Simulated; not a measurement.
# NF₃: one molecule under many settings

Aim: run NF₃ under a spread of inputs, and see what each costs and gives.

Computed with an electronic-structure code, Gaussian basis. Level: the settings change from run to run.

**What is known from experiment.**

NF₃ is a trigonal pyramid with three equivalent N–F single bonds and a lone pair on nitrogen. Reference works give the bond length as 1.371 Å [4], 1.37 Å [5] and 1.36 ± 0.02 Å [6], and the F–N–F angle as 102.1° [5], 102.3° [7] and 102.5 ± 1.5° [6]. These compiled geometries are a guide rather than a fine test.

The compiled rotational constants are more precise: B₀ = 0.356282 cm⁻¹ for the ¹⁴N species [9], and 10680.96 MHz perpendicular to the symmetry axis, from rotational spectroscopy [10]. After conversion of units they agree to about one part in 10⁵. A bond length of 1.371 Å with an angle of 102.1° reproduces them to about 0.1%, whereas 1.36 Å with 102.5° gives a constant more than 1% too large, though still within the uncertainty of that bond length.

Two compiled fundamentals belong to the N–F stretches: ν₁, the symmetric one, at 1032 cm⁻¹ and ν₃, the degenerate one, at 905 cm⁻¹ [13].

The mean N–F bond energy is compiled as 66.7 kcal/mol [8]. Removing the first fluorine, NF₃ → NF₂ + F, takes 58.4 ± 4.4 kcal/mol [3], a different quantity. This was derived through a thermochemical cycle from the N₂F₄ dissociation enthalpy, measured by mass spectrometry, and literature formation enthalpies, among them −29.7 ± 1.8 kcal/mol for NF₃, quoted from earlier work [3].

For the formation enthalpy of the gas, reference works give a standard value of −132.1 kJ/mol [1], about −32 kcal/mol, and −30.06 ± 0.3 kcal/mol for the ideal gas at 0 K [2]. The gap between these two has the sign and rough size expected for warming from 0 K to room temperature. Putting the standard value into the cycle would raise the first dissociation energy by about 2 kcal/mol, well inside its uncertainty.

A static calculation should give harmonic stretching wavenumbers roughly 20 cm⁻¹ above the fundamentals, an equilibrium rotational constant slightly above B₀, and an atomisation energy larger by the zero-point energy, roughly 6 kcal/mol.

The compiled dipole moments are small and close together: 0.23 D [5], 0.235 D [11] and 0.24 D [12]. Reference works also give a ¹⁴N quadrupole coupling with a magnitude of 7.07 MHz in the gas [14] (the constant along the symmetry axis is negative) and an average ground-state dipole polarizability of 3.62 × 10⁻²⁴ cm³ [15]. The latter is a static value that likely includes a vibrational part, so a purely electronic polarizability should come out clearly lower. The compiled first ionisation energy, 13.2 eV [16], is an old value; the modern one is near 13 eV.

Sources

[1] a printed reference work, on standard thermodynamic data of inorganic substances
[2] a printed reference work, on enthalpies of formation of small gas molecules
[3] "Mass Spectrometric Study of NF2, NF3, N2F2, and N2F4" (1961, doi:10.6028/jres.065A.041)
[4] a printed reference work, on bond lengths, covalent radii and electronegativity differences
[5] a printed reference work, on dipole moments and bond data of small molecules
[6] a printed reference work, on bond lengths and angles of inorganic molecules
[7] a printed reference work, on bond angles and electron pair repulsion in molecules
[8] a printed reference work, on polar covalence and bond energies of gaseous halides
[9] a printed reference work, on rotational constants and geometries of four-atomic molecules
[10] a printed reference work, on rotational energy levels of symmetric rotor molecules
[11] a printed reference work, on permittivity and dipole moments of gases
[12] a printed reference work, on molecular shape and dipole moments of molecules
[13] a printed reference work, on rotational constants, vibrational frequencies and rotation barriers of molecules
[14] a printed reference work, on nuclear quadrupole resonance of inorganic compounds
[15] a printed reference work, on average electric dipole polarizabilities of molecules
[16] a printed reference work, on ionisation energies of atoms and small molecules

The runs below aren't set against these values.

### 1 The molecule

An earlier PBE0-D4 in a triple-zeta def2 set relaxation fixed the geometry.

SMILES `FN(F)F`, 4 atoms, charge 0, spin multiplicity 1.

Atoms are counted from 1 here; the program's logs count them from 0.

Bond lengths: F1–N2 1.360 Å, N2–F3 1.360 Å, N2–F4 1.360 Å. Angles: F1–N2–F3 102.1°, F1–N2–F4 102.1°, F3–N2–F4 102.1°.

### 2 wPBEh/6-31G

This run has the search for lower states set to light.

Input file in.yaml:

```yaml
crystal:
  periodic: [false, false, false]
  atoms:
    - {symbol: F, position_ang: [0.613975, 0.000347, 1.066864]}
    - {symbol: N, position_ang: [0.353412, -0.074142, -0.266228]}
    - {symbol: F, position_ang: [-0.636257, -1.006438, -0.312227]}
    - {symbol: F, position_ang: [-0.331130, 1.080243, -0.488409]}
basis:
  gaussian: {orbitals: 6-31G}
hamiltonian: {xc: {name: wPBEh}}
scf: {lower_state_search: light}
output: {forces: true}
```

The run is started by

```console
dft run in.yaml --threads 4 --pin off --events-out ev --progress --plain --max-ram 10444MiB
```

The program printed:

```text
Functional definition: wPBEh
  name "wPBEh"
  cite "Heyd, Scuseria & Ernzerhof, J. Chem. Phys. 118, 8207 (2003) doi:10.1063/1.1564060"
  cite "Krukau, Vydrov, Izmaylov & Scuseria, J. Chem. Phys. 125, 224106 (2006) doi:10.1063/1.2404663"
  cite "Heyd & Scuseria, J. Chem. Phys. 120, 7274 (2004) doi:10.1063/1.1668634"
  cite "Ernzerhof & Perdew, J. Chem. Phys. 109, 3313 (1998) doi:10.1063/1.476928"
  cite "Perdew, Burke & Ernzerhof, Phys. Rev. Lett. 77, 3865 (1996) doi:10.1103/PhysRevLett.77.3865"
  parent pbe
  parameter a = 0.25
  parameter omega = 0.11/bohr
  exchange = wpbe_x - a*pbe_x_sr(omega) + a*exact_x_sr(omega)
  correlation = pbe_c
369 factors; integrals over basis functions are off by at most 1.3e-4 eV
45 factors; integrals over basis functions are off by at most 2.0e-7 eV
mean field evaluation 1: about -9621.3425 eV, gradient 3.6e1 eV
mean field evaluation 2: about -9614.9183 eV, gradient 7.4e1 eV
mean field evaluation 4: about -9623.7579 eV, gradient 7.5e-1 eV
mean field evaluation 8: about -9623.8585 eV, gradient 6.1e-3 eV
mean field -9623.85850947 eV, -353.6702769375 hartree, gradient 4.1e-5 eV, S^2 0.000000; 0 other end points of the search recorded, 0 dependent functions left out
the calculation of the forces begins
reference -9623.85851644 eV, -353.6702771936 hartree; 17, 17 occupied and 19, 19 virtual orbitals, 369 factors
Total energy: -9623.85851644 eV, -353.6702771936 hartree
Atom 0 at     0.613975     0.000347     1.066864 Å, force     0.782391     0.111162     2.674570 eV/Å
Atom 1 at     0.353412    -0.074142    -0.266228 Å, force     2.336519    -0.491626    -1.761258 eV/Å
Atom 2 at    -0.636257    -1.006438    -0.312227 Å, force    -1.884294    -2.036059    -0.268382 eV/Å
Atom 3 at    -0.331130     1.080243    -0.488409 Å, force    -1.234616     2.416523    -0.644930 eV/Å
Dipole moment:     0.013724    -0.002833    -0.010298 e Å
```

Wall time 0.3 s (4 threads of Intel Xeon Platinum 8488C, shared host).

Largest force 2.967 eV/Å, dipole 0.08 D.

### 3 wB97X/def2-TZVPD

Options: multiplicity 3, restricted open-shell orbitals, atoms shaken by 0.03 Å, a point charge of 2.00 e beside it.

Input file in.yaml:

```yaml
crystal:
  periodic: [false, false, false]
  atoms:
    - {symbol: F, position_ang: [0.623665, 0.046975, 1.048898]}
    - {symbol: N, position_ang: [0.391773, -0.044476, -0.297662]}
    - {symbol: F, position_ang: [-0.623362, -0.983668, -0.304657]}
    - {symbol: F, position_ang: [-0.279422, 1.096189, -0.540625]}
basis:
  gaussian: {orbitals: def2-TZVPD, point_charges: [{charge: 2.00, position_ang: [5.271, -0.167, 0.820]}]}
magnetization: {spin_polarized: false, initial_magnetization: 2}
hamiltonian: {xc: {name: wB97X}}
```

Launched as before.

The program printed, shortened:

```text
Functional definition: wB97X
  name "wB97X"
  cite "Chai & Head-Gordon, J. Chem. Phys. 128, 084106 (2008) doi:10.1063/1.2834918"
  cite "Becke, J. Chem. Phys. 107, 8554 (1997) doi:10.1063/1.475007"
[...]
  # The coefficients of nought are those of the uniform gas.
[...]
      + exact_x_lr(omega)
[...]
      + integral(e_c_pw_opposite_spin*poly(b97_u_opposite, 1, cos1, cos2, cos3, cos4))
770 factors; their error is unknown
195 factors; integrals over basis functions are off by at most 2.0e-5 eV
[...]
mean field -9630.49169076 eV, -353.9140418536 hartree, gradient 7.3e-6 eV, S^2 2.000000; 4 other end points of the search recorded, 0 dependent functions left out
reference -9630.49166653 eV, -353.9140409631 hartree; 18, 16 occupied and 139, 141 virtual orbitals, 770 factors
Total energy: -9630.49166653 eV, -353.9140409631 hartree
```

Wall time 7 s (4 threads of Intel Xeon Platinum 8488C, shared host); peak memory 0.57 GiB.

### 4 revPBE0/6-31G

Options: density fitting with cc-pVTZ-jkfit, D3(BJ) with three-body dispersion, the search for lower states set to light.

Input file in.yaml:

```yaml
crystal:
  periodic: [false, false, false]
  atoms:
    - {symbol: F, position_ang: [0.613975, 0.000347, 1.066864]}
    - {symbol: N, position_ang: [0.353412, -0.074142, -0.266228]}
    - {symbol: F, position_ang: [-0.636257, -1.006438, -0.312227]}
    - {symbol: F, position_ang: [-0.331130, 1.080243, -0.488409]}
basis:
  gaussian: {orbitals: 6-31G, fitting: {mean_field: cc-pVTZ-jkfit}}
hamiltonian: {xc: {name: revPBE0}, dispersion: d3bjatm}
scf: {lower_state_search: light}
output: {forces: true}
```

Launched as before.

The program printed, shortened:

```text
Functional definition: revPBE0
  name "revPBE0"
  cite "Zhang & Yang, Phys. Rev. Lett. 80, 890 (1998) doi:10.1103/PhysRevLett.80.890"
  cite "Adamo & Barone, J. Chem. Phys. 110, 6158 (1999) doi:10.1063/1.478522"
  cite "Perdew, Burke & Ernzerhof, Phys. Rev. Lett. 77, 3865 (1996) doi:10.1103/PhysRevLett.77.3865"
[...]
316 factors; integrals over basis functions are off by at most 6.2e-3 eV
[...]
mean field -9627.47839252 eV, -353.8033051858 hartree, gradient 2.3e-5 eV, S^2 0.000000; 0 other end points of the search recorded, 0 dependent functions left out
[...]
reference -9627.47839901 eV, -353.8033054242 hartree; 17, 17 occupied and 19, 19 virtual orbitals, 316 factors
Total energy: -9627.55151101 eV, -353.8059922407 hartree
Atom 0 at     0.613975     0.000347     1.066864 Å, force     0.834612     0.118410     2.850855 eV/Å
Atom 1 at     0.353412    -0.074142    -0.266228 Å, force     2.489226    -0.523697    -1.876425 eV/Å
Atom 2 at    -0.636257    -1.006438    -0.312227 Å, force    -2.008259    -2.170765    -0.286515 eV/Å
Atom 3 at    -0.331130     1.080243    -0.488409 Å, force    -1.315579     2.576052    -0.687915 eV/Å
Dipole moment:     0.016289    -0.003372    -0.012231 e Å
```

Run time: 0.2 s. Hardware: 4 threads of Intel Xeon Platinum 8488C, shared host.

Largest force 3.161 eV/Å, dipole 0.10 D.

### 5 B2GP-PLYP/x2c-TZVPPall

Options: charge -1, multiplicity 2, high accuracy.

in.yaml: that of step 4 with these lines changed.

```diff
@@ -8,5 +8,7 @@
 basis:
-  gaussian: {orbitals: 6-31G, fitting: {mean_field: cc-pVTZ-jkfit}}
-hamiltonian: {xc: {name: revPBE0}, dispersion: d3bjatm}
-scf: {lower_state_search: light}
+  gaussian: {orbitals: x2c-TZVPPall}
+total_charge: -1
+magnetization: {spin_polarized: true, initial_magnetization: 1}
+hamiltonian: {xc: {name: B2GP-PLYP}}
+accuracy: high
 output: {forces: true}
```

The command is unchanged.

The program printed, shortened:

```text
Functional definition: B2GP-PLYP
  name "B2GP-PLYP"
  cite "Karton, Tarnopolsky, Lamère, Schatz & Martin, J. Phys. Chem. A 112, 12868 (2008) doi:10.1021/jp801805p"
  cite "Becke, Phys. Rev. A 38, 3098 (1988) doi:10.1103/PhysRevA.38.3098"
  cite "Lee, Yang & Parr, Phys. Rev. B 37, 785 (1988) doi:10.1103/PhysRevB.37.785"
[...]
2111 factors; integrals over basis functions are off by at most 3.4e-9 eV
[...]
mean field -9625.83526983 eV, -353.7429215407 hartree, gradient 9.7e-8 eV, S^2 0.762087; 8 other end points of the search recorded, 0 dependent functions left out
4 core orbitals not correlated: weight in the atoms' cores, before any rotation towards them, 1.000 or more for the frozen orbitals, at most 0.000 for the correlated occupied ones
reference -9625.83528198 eV, -353.7429219873 hartree; 14, 13 occupied and 106, 107 virtual orbitals, 2111 factors
second order -30.11009053 eV of doubles, -0.00000000 eV of singles
[...]
Total energy: -9636.67491457 eV, -354.1412711376 hartree
Relativity: scalar
Atom 0 at     0.613975     0.000347     1.066864 Å, force    -0.797572    -2.075624     5.742504 eV/Å
Atom 1 at     0.353412    -0.074142    -0.266228 Å, force    16.220500     5.082534    -6.210942 eV/Å
Atom 2 at    -0.636257    -1.006438    -0.312227 Å, force   -10.164115    -5.992037     1.975923 eV/Å
Atom 3 at    -0.331130     1.080243    -0.488409 Å, force    -5.258814     2.985128    -1.507484 eV/Å
Dipole moment:    -0.121109     0.092979     0.138882 e Å
```

Run time: 22 s. Hardware: 4 threads of Intel Xeon Platinum 8488C, shared host; peak memory 0.9 GiB.

Largest force 18.097 eV/Å, ⟨S²⟩ 0.762.

(Part 1 of 2 ends here.)
